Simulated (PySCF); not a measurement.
**C3H5N (propanenitrile): levels of theory compared**

We compute a comparison of 5 runs (SVWN5/6-31G, B3LYP/6-31G*, PBE/def2-SVP, PBE0/def2-SVP, PBE0/6-311+G**) of C3H5N (propanenitrile). The job is set up through a Python script.

The calculation is run with PySCF 2.14.0.

**What is known from experiment.**

Ethyl cyanide is an asymmetric top close to the prolate limit [1]. For the parent isotopologue in its ground vibrational state, rotational spectroscopy gives A = 27663.68206 ± 0.00052 MHz, B = 4714.187784 ± 0.000080 MHz and C = 4235.085063 ± 0.000074 MHz, quoted from earlier work [1].

Three species carrying two ¹³C atoms were measured by submillimetre spectroscopy on enriched gas at room temperature and about 10 Pa [1]. Their ground-state constants A, B and C, rounded to 0.001 MHz, are:

- CH₃¹³CH₂¹³CN: 27021.859, 4673.124 and 4186.642 MHz [1]
- ¹³CH₃CH₂¹³CN: 27314.275, 4572.984 and 4112.859 MHz [1]
- ¹³CH₃¹³CH₂CN: 26713.800, 4584.330 and 4107.934 MHz [1]

The standard deviations for these three species are below 0.0003 MHz for A and below 0.00004 MHz for B and C [1]. All four sets refer to Watson's S reduction in the Iʳ representation [1]. Relative to the parent, A falls by 349.407 MHz in ¹³CH₃CH₂¹³CN and by 949.882 MHz in ¹³CH₃¹³CH₂CN; such differences test a computed geometry with much of the vibrational contribution cancelled.

The constants themselves are averages over zero-point motion. They generally lie below those of the static equilibrium structure, by roughly 1 % or less, which is still far more than the experimental uncertainty.

The dipole moment of the parent species has components of 3.816 ± 0.003 D along the a inertial axis and 1.235 ± 0.001 D along the b axis, both quoted from earlier work [1]. The large moment is attributed to the cyano group [1]. A compiled total moment of 4.02 D [3] agrees with the vector sum of these components to about 0.01 D.

The compiled standard enthalpy of formation of the gas is 51.7 kJ/mol [2]. For breaking the CH₃–CH₂CN bond, a compiled enthalpy at 298 K is 336.4 ± 4.2 kJ/mol [4]; this is an older value, and later work is somewhat higher. Loss of zero-point energy on dissociation, only partly offset by thermal terms, places the bond enthalpy roughly 30 kJ/mol below the purely electronic dissociation energy.

Sources

[1] "Spectroscopic study and astronomical detection of doubly 13C-substituted ethyl cyanide" (2016, arXiv:1604.03256)
[2] a printed reference work, on standard thermodynamic properties of chemical substances
[3] a printed reference work, on electric dipole moments of carbon-containing molecules
[4] a printed reference work, on bond dissociation energies of polyatomic molecules

This is context; the session makes no direct comparison.

## 1. Starting point

C3H5N: 9 atoms, total charge 0, spin state singlet. SMILES: `CCC#N`. The coordinates come from a PBE0-D4/def2-TZVP relaxation.

Bond lengths: C1–C2 1.526 Å, C2–C3 1.455 Å, C3–N4 1.150 Å, C1–H5 1.091 Å, C1–H6 1.091 Å, C1–H7 1.091 Å, C2–H8 1.094 Å, C2–H9 1.094 Å. Some angles: C1–C2–C3 112.4°, C2–C3–N4 179.0°, C1–C2–H8 110.8°, C1–C2–H9 110.8°, C3–C2–H8 108.0°, C3–C2–H9 108.0°, C2–C1–H5 110.9°, C2–C1–H6 109.9°, C2–C1–H7 110.9°, H8–C2–H9 106.7°.

## 2. Energy and forces at SVWN5/6-31G (run 1)

Contents of calc.py:

```python
# CCC#N
from pyscf import gto, dft

system = gto.Mole()
system.atom = '''
C     -0.768230     1.564618    -0.828021
C     -0.221344    -0.601727     0.994431
C      1.853349    -2.191194     0.141994
N      3.496825    -3.425544    -0.561230
H     -1.281008     0.848071    -2.690970
H     -2.331639     2.702554    -0.113818
H      0.880764     2.782244    -1.040521
H     -1.888252    -1.801003     1.228398
H      0.259497     0.121944     2.869719
'''
system.unit = 'bohr'
system.verbose = 3
system.max_memory = 1860
system.spin = 0
system.basis = '6-31g'
system.build()

mf = dft.RKS(system)
mf.xc = 'svwn'
mf.grids.level = 5
mf.conv_tol = 1e-10
mf.kernel()
if not mf.converged:
    mf = mf.newton().run(mf.mo_coeff, mf.mo_occ)

e_tot = mf.e_tot
print(f'total energy: {e_tot:.8f} hartree')
grad = mf.nuc_grad_method().kernel()
mf.analyze()
```

Command:

```bash
$ OMP_NUM_THREADS=1 python calc.py
```

Output:

```text
converged SCF energy = -170.457089077797
total energy: -170.45708908 hartree
--------------- RKS gradients ---------------
         x                y                z
0 C    -0.0008955721     0.0062237609    -0.0061176414
1 C    -0.0103460775     0.0027826462     0.0102876363
2 C     0.0536266026    -0.0405345737    -0.0226728856
3 N    -0.0520024324     0.0389701568     0.0223709733
4 H     0.0022460104     0.0028815887     0.0080301997
5 H     0.0065452171    -0.0051339404    -0.0025539432
6 H    -0.0069463454    -0.0053458378     0.0010094752
7 H     0.0085645103     0.0042663152    -0.0016025580
8 H    -0.0007923921    -0.0041102155    -0.0087503365
----------------------------------------------
**** MO energy ****
MO #1   energy= -13.8665189794063  occ= 2
MO #2   energy= -9.82671424166258  occ= 2
MO #3   energy= -9.82033152535246  occ= 2
MO #4   energy= -9.78903917132909  occ= 2
MO #5   energy= -0.843620989427464 occ= 2
MO #6   energy= -0.736836763594344 occ= 2
MO #7   energy= -0.608662662990273 occ= 2
MO #8   energy= -0.469934695541811 occ= 2
MO #9   energy= -0.441188311498114 occ= 2
MO #10  energy= -0.391486603130147 occ= 2
MO #11  energy= -0.351244875602634 occ= 2
MO #12  energy= -0.34471482012757  occ= 2
MO #13  energy= -0.296942441625719 occ= 2
MO #14  energy= -0.292778695887469 occ= 2
MO #15  energy= -0.290181030646742 occ= 2
MO #16  energy= -0.00172158069066719 occ= 0
MO #17  energy= 0.00446321360520763 occ= 0
MO #18  energy= 0.0576261624355729 occ= 0
MO #19  energy= 0.103269456439341  occ= 0
MO #20  energy= 0.10491497187269   occ= 0
MO #21  energy= 0.122917243128823  occ= 0
MO #22  energy= 0.149003764407049  occ= 0
MO #23  energy= 0.154604113534832  occ= 0
MO #24  energy= 0.189243526538756  occ= 0
MO #25  energy= 0.283794420389028  occ= 0
MO #26  energy= 0.482430040340965  occ= 0
MO #27  energy= 0.486042528062177  occ= 0
MO #28  energy= 0.494398274759493  occ= 0
MO #29  energy= 0.525843685280055  occ= 0
MO #30  energy= 0.565328825095825  occ= 0
MO #31  energy= 0.57833796387283   occ= 0
MO #32  energy= 0.644222058174176  occ= 0
MO #33  energy= 0.664905150650413  occ= 0
MO #34  energy= 0.688774850621497  occ= 0
MO #35  energy= 0.77113611427768   occ= 0
MO #36  energy= 0.773257704700184  occ= 0
MO #37  energy= 0.821789938113767  occ= 0
MO #38  energy= 0.86787416524375   occ= 0
MO #39  energy= 0.870589268782741  occ= 0
MO #40  energy= 0.900337151176999  occ= 0
MO #41  energy= 0.921174184834484  occ= 0
MO #42  energy= 0.971868611115276  occ= 0
MO #43  energy= 1.00382611035999   occ= 0
MO #44  energy= 1.24367230104694   occ= 0
MO #45  energy= 1.48477684777678   occ= 0
MO #46  energy= 1.71155442896007   occ= 0
 ** Mulliken atomic charges  **
charge of    0C =     -0.35506
charge of    1C =     -0.22735
charge of    2C =      0.06599
charge of    3N =     -0.19663
charge of    4H =      0.13469
charge of    5H =      0.13228
charge of    6H =      0.13470
charge of    7H =      0.15569
charge of    8H =      0.15570
Dipole moment(X, Y, Z, Debye): -2.95752,  2.37801,  1.08299
```

Run time: 10 s. Hardware: 1 thread of Intel Xeon Platinum 8259CL at 2.50GHz (Skylake/Cascade Lake), shared host; peak memory 0.28 GiB.

## 3. Energy and forces at B3LYP/6-31G(d) (Cartesian functions) (run 2)

Contents of run.py:

```python
from pyscf import gto, dft

mol = gto.Mole()
mol.atom = '''
C     -0.406530     0.827960    -0.438170
C     -0.117130    -0.318420     0.526230
C      0.980750    -1.159530     0.075140
N      1.850440    -1.812720    -0.296990
H     -0.677880     0.448780    -1.424000
H     -1.233850     1.430130    -0.060230
H      0.466080     1.472300    -0.550620
H     -0.999220    -0.953050     0.650040
H      0.137320     0.064530     1.518590
'''
mol.max_memory = 1860
mol.cart = True
mol.basis = '6-31g*'
mol.verbose = 3
mol.build()

myscf = dft.RKS(mol, xc='b3lyp')
myscf.grids.level = 5
myscf.conv_tol = 1e-10
myscf.kernel()
if not myscf.converged:
    myscf = myscf.newton().run(myscf.mo_coeff, myscf.mo_occ)

e_final = myscf.e_tot
print('Final energy', e_final)
grad = myscf.nuc_grad_method().kernel()
myscf.analyze()
```

Command:

```bash
$ OMP_NUM_THREADS=1 python run.py
```

Output:

```text
converged SCF energy = -172.06812216386
Final energy -172.0681221638603
--------------- RKS gradients ---------------
         x                y                z
0 C     0.0012114375    -0.0033938019     0.0023914134
1 C     0.0020476804     0.0013282461    -0.0042251455
2 C     0.0144822535    -0.0107743098    -0.0063420413
3 N    -0.0212270106     0.0160152295     0.0090163135
4 H     0.0007152253     0.0005171280     0.0021988262
5 H     0.0018225682    -0.0015537609    -0.0005631632
6 H    -0.0016807171    -0.0016300021     0.0003664450
7 H     0.0023189513     0.0006441085    -0.0006543610
8 H     0.0003091738    -0.0011539367    -0.0021869148
----------------------------------------------
**** MO energy ****
MO #1   energy= -14.3271885569915  occ= 2
MO #2   energy= -10.2386367690019  occ= 2
MO #3   energy= -10.2222166995049  occ= 2
MO #4   energy= -10.204271889144   occ= 2
MO #5   energy= -0.904423023666324 occ= 2
MO #6   energy= -0.809946267652928 occ= 2
MO #7   energy= -0.675498520466035 occ= 2
MO #8   energy= -0.520333111406348 occ= 2
MO #9   energy= -0.488121406253876 occ= 2
MO #10  energy= -0.431997500936694 occ= 2
MO #11  energy= -0.400526361858335 occ= 2
MO #12  energy= -0.390678108280317 occ= 2
MO #13  energy= -0.352683830238602 occ= 2
MO #14  energy= -0.3243027038189   occ= 2
MO #15  energy= -0.32294450212818  occ= 2
MO #16  energy= 0.0367501392739591 occ= 0
MO #17  energy= 0.0441281408369472 occ= 0
MO #18  energy= 0.0898397853247568 occ= 0
MO #19  energy= 0.132195525890854  occ= 0
MO #20  energy= 0.134074733747921  occ= 0
MO #21  energy= 0.154877386505494  occ= 0
MO #22  energy= 0.189701574682548  occ= 0
MO #23  energy= 0.192489803012764  occ= 0
MO #24  energy= 0.235045106867178  occ= 0
MO #25  energy= 0.312470477861252  occ= 0
MO #26  energy= 0.517356772774479  occ= 0
MO #27  energy= 0.520611471721304  occ= 0
MO #28  energy= 0.524776384168099  occ= 0
MO #29  energy= 0.573035114567515  occ= 0
MO #30  energy= 0.589512594362469  occ= 0
MO #31  energy= 0.618756088447161  occ= 0
MO #32  energy= 0.684521050569324  occ= 0
MO #33  energy= 0.711191248626968  occ= 0
MO #34  energy= 0.740410121277078  occ= 0
MO #35  energy= 0.813231058582033  occ= 0
MO #36  energy= 0.818972374786964  occ= 0
MO #37  energy= 0.851837746536918  occ= 0
MO #38  energy= 0.861361664588737  occ= 0
MO #39  energy= 0.879818417029327  occ= 0
MO #40  energy= 0.89892638032768   occ= 0
MO #41  energy= 0.919785250483938  occ= 0
MO #42  energy= 0.957750013295442  occ= 0
MO #43  energy= 1.05027999907295   occ= 0
MO #44  energy= 1.2607865969748    occ= 0
MO #45  energy= 1.37895768967557   occ= 0
MO #46  energy= 1.40661529645655   occ= 0
MO #47  energy= 1.46113906941185   occ= 0
MO #48  energy= 1.52244140732883   occ= 0
MO #49  energy= 1.5461793830053    occ= 0
MO #50  energy= 1.67321394989869   occ= 0
MO #51  energy= 1.69484368930674   occ= 0
MO #52  energy= 1.82858381186429   occ= 0
MO #53  energy= 1.89309874977149   occ= 0
MO #54  energy= 1.95752573153434   occ= 0
MO #55  energy= 1.96845551732526   occ= 0
MO #56  energy= 1.99763647592349   occ= 0
MO #57  energy= 2.02277248619451   occ= 0
MO #58  energy= 2.21680170672441   occ= 0
MO #59  energy= 2.23519984855719   occ= 0
MO #60  energy= 2.30095417360943   occ= 0
MO #61  energy= 2.32089778244773   occ= 0
MO #62  energy= 2.50370649076605   occ= 0
MO #63  energy= 2.77373740552952   occ= 0
MO #64  energy= 2.77814574125828   occ= 0
MO #65  energy= 2.85545173671316   occ= 0
MO #66  energy= 3.22466097341972   occ= 0
MO #67  energy= 4.04208243353503   occ= 0
MO #68  energy= 4.10865954662727   occ= 0
MO #69  energy= 4.27672575891755   occ= 0
MO #70  energy= 4.62954321182961   occ= 0
 ** Mulliken atomic charges  **
charge of    0C =     -0.28730
charge of    1C =     -0.18344
charge of    2C =      0.08939
charge of    3N =     -0.21824
charge of    4H =      0.11240
charge of    5H =      0.10956
charge of    6H =      0.11241
charge of    7H =      0.13261
charge of    8H =      0.13261
Dipole moment(X, Y, Z, Debye): -2.90724,  2.34203,  1.05926
```

Run time: 23 s. Hardware: 1 thread of Intel Xeon Platinum 8259CL at 2.50GHz (Skylake/Cascade Lake), shared host; peak memory 0.71 GiB.

Runs 3 to 4 aren't shown in full; the table further down has their settings and results.

## 4. Energy and gradient at PBE0/6-311+G(d,p) (run 5)

Contents of input.py:

```python
import pyscf.grad
from pyscf import gto, dft

mol = gto.M(
    atom=[
    ('C', (-0.406530, 0.827960, -0.438170)),
    ('C', (-0.117130, -0.318420, 0.526230)),
    ('C', (0.980750, -1.159530, 0.075140)),
    ('N', (1.850440, -1.812720, -0.296990)),
    ('H', (-0.677880, 0.448780, -1.424000)),
    ('H', (-1.233850, 1.430130, -0.060230)),
    ('H', (0.466080, 1.472300, -0.550620)),
    ('H', (-0.999220, -0.953050, 0.650040)),
    ('H', (0.137320, 0.064530, 1.518590)),
],
    max_memory=1860,
    verbose=3,
    basis='6-311+g**',
)

calc0 = dft.RKS(mol, xc='pbe0')
calc0.conv_tol = 1e-10
calc0.grids.level = 5
calc0.kernel()
if not calc0.converged:
    calc0 = calc0.newton().run(calc0.mo_coeff, calc0.mo_occ)

etot = calc0.e_tot
print('Final energy', etot)
grad = calc0.Gradients().kernel()
calc0.analyze()
```

Command:

```bash
$ OMP_NUM_THREADS=1 python input.py
```

Output:

```text
converged SCF energy = -171.9016812993
[... 17 lines left out ...]
MO #8   energy= -0.541192775863623 occ= 2
[... 9 lines left out ...]
MO #18  energy= 0.0313351430289343 occ= 0
[... 9 lines left out ...]
MO #28  energy= 0.129379048108903  occ= 0
[... 9 lines left out ...]
MO #38  energy= 0.261063733929989  occ= 0
[... 9 lines left out ...]
MO #48  energy= 0.612728123490806  occ= 0
[... 9 lines left out ...]
MO #58  energy= 0.90899197854086   occ= 0
[... 9 lines left out ...]
MO #68  energy= 1.43985770437597   occ= 0
[... 9 lines left out ...]
MO #78  energy= 1.79586587007971   occ= 0
[... 9 lines left out ...]
MO #88  energy= 2.32395555354619   occ= 0
[... 9 lines left out ...]
MO #98  energy= 2.75739907197562   occ= 0
[... 9 lines left out ...]
MO #108 energy= 3.82103198600996   occ= 0
[... 9 lines left out ...]
MO #118 energy= 35.9927892540302   occ= 0
[... 10 lines left out ...]
Dipole moment(X, Y, Z, Debye): -3.11141,  2.51217,  1.12713
```

It took 48 s on 1 thread of Intel Xeon Platinum 8259CL at 2.50GHz (Skylake/Cascade Lake), shared host; peak memory 1.2 GiB.

## 5. The series

```tsv
run	level	Cartesian functions	energy (Eh)	dipole moment (D)	HOMO energy (eV)	LUMO energy (eV)	wall time
1	SVWN5/6-31G	no	-170.457089	3.95	-7.90	-0.05	10 s
2	B3LYP/6-31G* (Cartesian functions)	yes	-172.068122	3.88	-8.79	1.00	23 s
3	PBE/def2-SVP	no	-171.709648	3.76	-7.81	-0.08	26 s
4	PBE0/def2-SVP	no	-171.728347	3.89	-9.24	0.92	25 s
5	PBE0/6-311+G**	no	-171.901681	4.15	-9.36	-0.07	48 s
```

## 6. Summary of results

| quantity | value |
| --- | --- |
| run 5: total energy | -171.90168 Eh |
| run 5: dipole moment | 4.15 D |
| run 5: HOMO energy | -9.36 eV |
| run 5: LUMO energy | -0.07 eV |
| run 5: HOMO–LUMO gap | 9.29 eV |
| run 5: largest force on an atom | 0.377 eV/Å |

The dipole moment (its size) runs from 3.76 D (PBE/def2-SVP) to 4.15 D (PBE0/6-311+G**). The two ends differ in method and basis. The HOMO–LUMO gap runs from 7.73 eV (PBE/def2-SVP) to 10.17 eV (PBE0/def2-SVP). Totals of different functionals can't be ranked against each other. All runs together took 2.2 min, the longest 48 s.
